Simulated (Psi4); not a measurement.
# NO2 (nitrogen dioxide), run twice

Aim: a single-point energy of NO2 (nitrogen dioxide) at UMP3/cc-pVTZ.

The results are computed with Psi4 1.11.

1 further run of the same task is left out (set aside as unsound or not needed).

**Experimental background.**

Nitrogen dioxide is a bent molecule. In the gas phase, a compiled structure gives an N–O bond length of 1.188 ± 0.005 Å and an O–N–O angle of 134.10 ± 0.25° [4].

Its compiled enthalpy of formation from the elements, for the ideal gas at 0 K, is 8.59 ± 0.2 kcal/mol [1]. At 298 K, reference works give 34.23 ± 0.5 kJ/mol [2] and 7.93 kcal/mol [3]. The second of these is about 33 kJ/mol, so the two differ by roughly 1 kJ/mol, more than the uncertainty attached to the first. The molar heat capacity of the gas at constant volume is listed as 6.9 cal/(mol K) at room temperature [8].

The first adiabatic ionisation energy is 9.586 ± 0.002 eV [6] and the electron affinity 2.273 eV [7], both compiled values. The gas-phase proton affinity is tabulated as 591.0 kJ/mol [5]. For the oxygen 1s level, a compilation of gas-phase photoelectron data gives a binding energy of 541.3 eV [11].

The permanent electric dipole moment is listed as 0.316 × 10⁻¹⁸ esu cm, and the mean polarisability volume as 30.2 × 10⁻²⁵ cm³ [9].

In the near infrared, the ν₁+3ν₃ combination band of the main isotopologue, ¹⁶O¹⁴N¹⁶O, is centred at 5984.7 cm⁻¹, a value quoted from earlier work [10]. The same band of ¹⁸O¹⁴N¹⁸O was first observed at 5854 cm⁻¹, with a Fourier-transform spectrometer coupled to an optical cavity that lengthens the absorption path [10]. That measurement was made at room temperature on a gas mixture at a total pressure of 8.2 mbar, prepared by oxygen exchange between NO₂ and H₂¹⁸O [10]. Replacing both oxygen atoms thus lowers the band centre by about 131 cm⁻¹. Because of anharmonicity, both centres lie below the corresponding sums of harmonic wavenumbers.

Sources

[1] a printed reference work, on enthalpies of formation of small gas molecules
[2] a printed reference work, on thermodynamic properties of minerals and nitrogen compounds
[3] a printed reference work, on thermochemical properties of nickel, niobium and nitrogen compounds
[4] a printed reference work, on bond lengths and angles of inorganic molecules
[5] a printed reference work, on gas-phase proton affinities and ionisation energies
[6] a printed reference work, on ionisation energies of gas-phase atoms and small molecules
[7] a printed reference work, on electron affinities and ionization of atoms and molecules
[8] a printed reference work, on kinetic theory and specific heats of gases
[9] a printed reference work, on physical properties of adsorbate gases and vapors
[10] "Experimental observation of the ν1+3ν3 combination bands of 16O14N18O and 18O14N18O in the near infrared spectral region" (2024, doi:10.1016/j.heliyon.2024.e24853)
[11] a printed reference work, on core-level binding energies from photoelectron spectroscopy

The runs below aren't set against these values.

### Step 1. Starting point

NO2: 3 atoms, total charge 0, spin state doublet. As SMILES, `[O]N=O`. One bond was lengthened or shortened from a relaxed shape.

Bond lengths: O1–N2 1.183 Å, N2–O3 1.538 Å. Angles: O1–N2–O3 134.8°.

### Step 2. First attempt

input.inp

```
memory 1600 MB

molecule m {
  0 2
  O      0.113421    -1.412283    -0.086720
  N     -0.361809    -0.339203    -0.233230
  O      0.055690     1.091300     0.145270
  units angstrom
  symmetry c1
}

set reference uhf
set puream true
set e_convergence 1e-09
set d_convergence 1e-08
set scf_type pk
set num_frozen_docc 3
set maxiter 100
set mp_type conv

e_tot, wfn = energy("mp3/cc-pVTZ", return_wfn=True)
```

Command:

```console
$ psi4 input.inp input.out -n 1
```

input.out:

```text
Psi4 1.11 release

   => Loading Basis Set <=

    Name: CC-PVTZ
    Role: ORBITAL
    Keyword: BASIS

         ---------------------------------------------------------
                                   SCF
                              UHF Reference
                        1 Threads,   1525 MiB Core
         ---------------------------------------------------------

  ==> Geometry <==

    Molecular point group: c1
    Full point group: Cs

    Geometry (in Angstrom), charge = 0, multiplicity = 2:

       Center              X                  Y                   Z               Mass
    ------------   -----------------  -----------------  -----------------  -----------------
         O            0.127331671236    -1.202479258167     0.000000000000    15.994914619570
         N           -0.359989038112    -0.124829989787    -0.000000000000    14.003074004430
         O            0.187828069305     1.311764216951     0.000000000000    15.994914619570

  Running in c1 symmetry.

  Rotational constants: A =      6.62329  B =      0.33079  C =      0.31505 [cm^-1]
  Rotational constants: A = 198561.35713  B =   9916.75918  C =   9445.04486 [MHz]
  Nuclear repulsion =   57.796282801768868

  Charge       = 0
  Multiplicity = 2
  Electrons    = 23
  Nalpha       = 12
  Nbeta        = 11

  ==> Algorithm <==

[... 63 lines left out ...]
                        Total Energy        Delta E     RMS |[F,P]|
[... 2 lines left out ...]
   @UHF iter   1:  -203.80095965106693   -9.99668e-01   7.46209e-03 DIIS/ADIIS
[... 1 line left out ...]
   @UHF iter   3:  -204.01029387690801   -3.57197e-01   1.40948e-03 DIIS/ADIIS
[... 1 line left out ...]
   @UHF iter   5:  -204.03028236915685   -8.22279e-03   4.68962e-04 DIIS/ADIIS
[... 1 line left out ...]
   @UHF iter   7:  -204.03740288629049   -2.26140e-03   2.16155e-04 DIIS/ADIIS
[... 1 line left out ...]
   @UHF iter   9:  -204.04008805699260   -1.39762e-03   1.41141e-04 DIIS/ADIIS
[... 2 lines left out ...]
   @UHF iter  92:  -204.04349757800733   -1.17048e-04   2.38654e-05 DIIS
[... 1 line left out ...]
   @UHF iter  94:  -204.04357159094249   -2.55599e-05   2.56054e-05 DIIS
[... 1 line left out ...]
   @UHF iter  96:  -204.04357361326731   -5.06852e-07   2.62242e-05 DIIS
[... 1 line left out ...]
   @UHF iter  98:  -204.04351902104904   -6.32120e-05   2.42902e-05 DIIS
[... 1 line left out ...]
   @UHF iter 100:  -204.04352745674134    7.47975e-06   2.21791e-05 DIIS
[... 1 line left out ...]
PsiException: Could not converge SCF iterations in 100 iterations.

  Failed to converge.

psi4.driver.p4util.exceptions.SCFConvergenceError: Could not converge SCF iterations in 100 iterations.

Printing out the relevant lines from the Psithon --> Python processed input file:
    core.set_global_option("D_CONVERGENCE", 1e-08)
    core.set_global_option("SCF_TYPE", "pk")
    core.set_global_option("NUM_FROZEN_DOCC", 3)
    core.set_global_option("MAXITER", 100)
    core.set_global_option("MP_TYPE", "conv")
--> e_tot, wfn = energy("mp3/cc-pVTZ", return_wfn=True)

!-------------------------------------------------------!
!                                                       !
!  Could not converge SCF iterations in 100 iterations. !
!                                                       !
!-------------------------------------------------------!

    Psi4 run time: 0:00:04.53
```

Wall time 5.4 s (1 thread of AMD EPYC 9R45 (Zen 5), shared host); peak memory 0.33 GiB.

### Step 3. What went wrong

The run stopped without converging.

The log says `Could not converge SCF iterations in 100 iterations.`. The sound input adds `set soscf true`, `set soscf_start_convergence 0.001`. These settings are changed for another try; the log doesn't prove which change is needed.

### Step 4. Second attempt

Changes to input.inp since step 2:

```diff
@@ -19,2 +19,4 @@
 set mp_type conv
+set soscf true
+set soscf_start_convergence 0.001
```

Command:

```console
$ psi4 input.inp input.out -n 1
```

input.out:

```text
[...]
  Running in c1 symmetry.
[...]
  Nuclear repulsion =   57.796282801768868
[...]
  Multiplicity = 2
[...]
  Nalpha       = 12
  Nbeta        = 11
[...]
    Number of basis functions: 90
[...]
   @UHF iter   1:  -203.80095965106693   -9.99668e-01   7.46209e-03 ADIIS/DIIS
[...]
   @UHF iter  42:  -204.04568067917299   -1.76215e-12   9.78336e-09 SOSCF, nmicro=conv
[...]
   @S^2 Observed:                1.077113735E+00
[...]
    Orbital Energies [Eh]
    ---------------------
    Alpha Occupied:
       1A    -20.722977     2A    -20.672853     3A    -15.833372
       4A     -1.621380     5A     -1.363591     6A     -0.982052
       7A     -0.779043     8A     -0.766946     9A     -0.697372
      10A     -0.611698    11A     -0.547369    12A     -0.474829
    Alpha Virtual:
      13A      0.061717    14A      0.181775    15A      0.395709
      16A      0.567643    17A      0.577771    18A      0.613967
      19A      0.664490    20A      0.743946    21A      0.755407
      22A      0.794084    23A      0.799180    24A      0.848092
      25A      0.854441    26A      1.111244    27A      1.122384
[...]
  @UHF Final Energy:  -204.04568067917299
   => Energetics <=
    Nuclear Repulsion Energy =             57.7962828017688679
    One-Electron Energy =                -394.4236579452855835
    Two-Electron Energy =                 132.5816944643437125
    Total Energy =                       -204.0456806791729889
  UHF NO Occupations:
  HONO-2 :   10  A 1.9264931
  HONO-1 :   11  A 1.9085700
[...]
 Multipole Moments:
 ------------------------------------------------------------------------------------
     Multipole            Electronic (a.u.)      Nuclear  (a.u.)        Total (a.u.)
 ------------------------------------------------------------------------------------
 L = 1.  Multiply by 2.5417464519 to convert [e a0] to [Debye]
 Dipole X            :         -0.0366487            0.0025599           -0.0340888
 Dipole Y            :         -0.3950096            0.0008877           -0.3941220
 Dipole Z            :         -0.0000000            0.0000000           -0.0000000
 Magnitude           :                                                    0.3955934
[...]
	SCS-MP2 Total Energy (a.u.)        :  -204.64667419402815
	SOS-MP2 Total Energy (a.u.)        :  -204.63795785601630
[...]
	SOS-PI-MP2 Total Energy (a.u.)     :  -204.68351763885042
[...]
	MP2 Total Energy (a.u.)            :  -204.66410687005180
[...]
	SCS-MP3 Total Energy (a.u.)        :  -204.64635580321749
[...]
	MP3 Total Energy (a.u.)            :  -204.66283330680909
[...]
```

Wall time 35 s (1 thread of AMD EPYC 9R45 (Zen 5), shared host); peak memory 0.84 GiB.

### Step 5. Results

At UMP3/cc-pVTZ:

| quantity | value |
| --- | --- |
| total energy | -204.66283 Eh |
| HOMO energy (Hartree–Fock orbitals) (highest over α and β) | -12.92 eV |
| LUMO energy (Hartree–Fock orbitals) (lowest over α and β) | 1.68 eV |
| correlation energy (3 core orbitals frozen) | -617.2 mEh |
| ⟨S²⟩ of the reference determinant | 1.077 |

In words: ⟨S²⟩ is 1.08 where a pure doublet has 0.75: the reference is spin-contaminated.
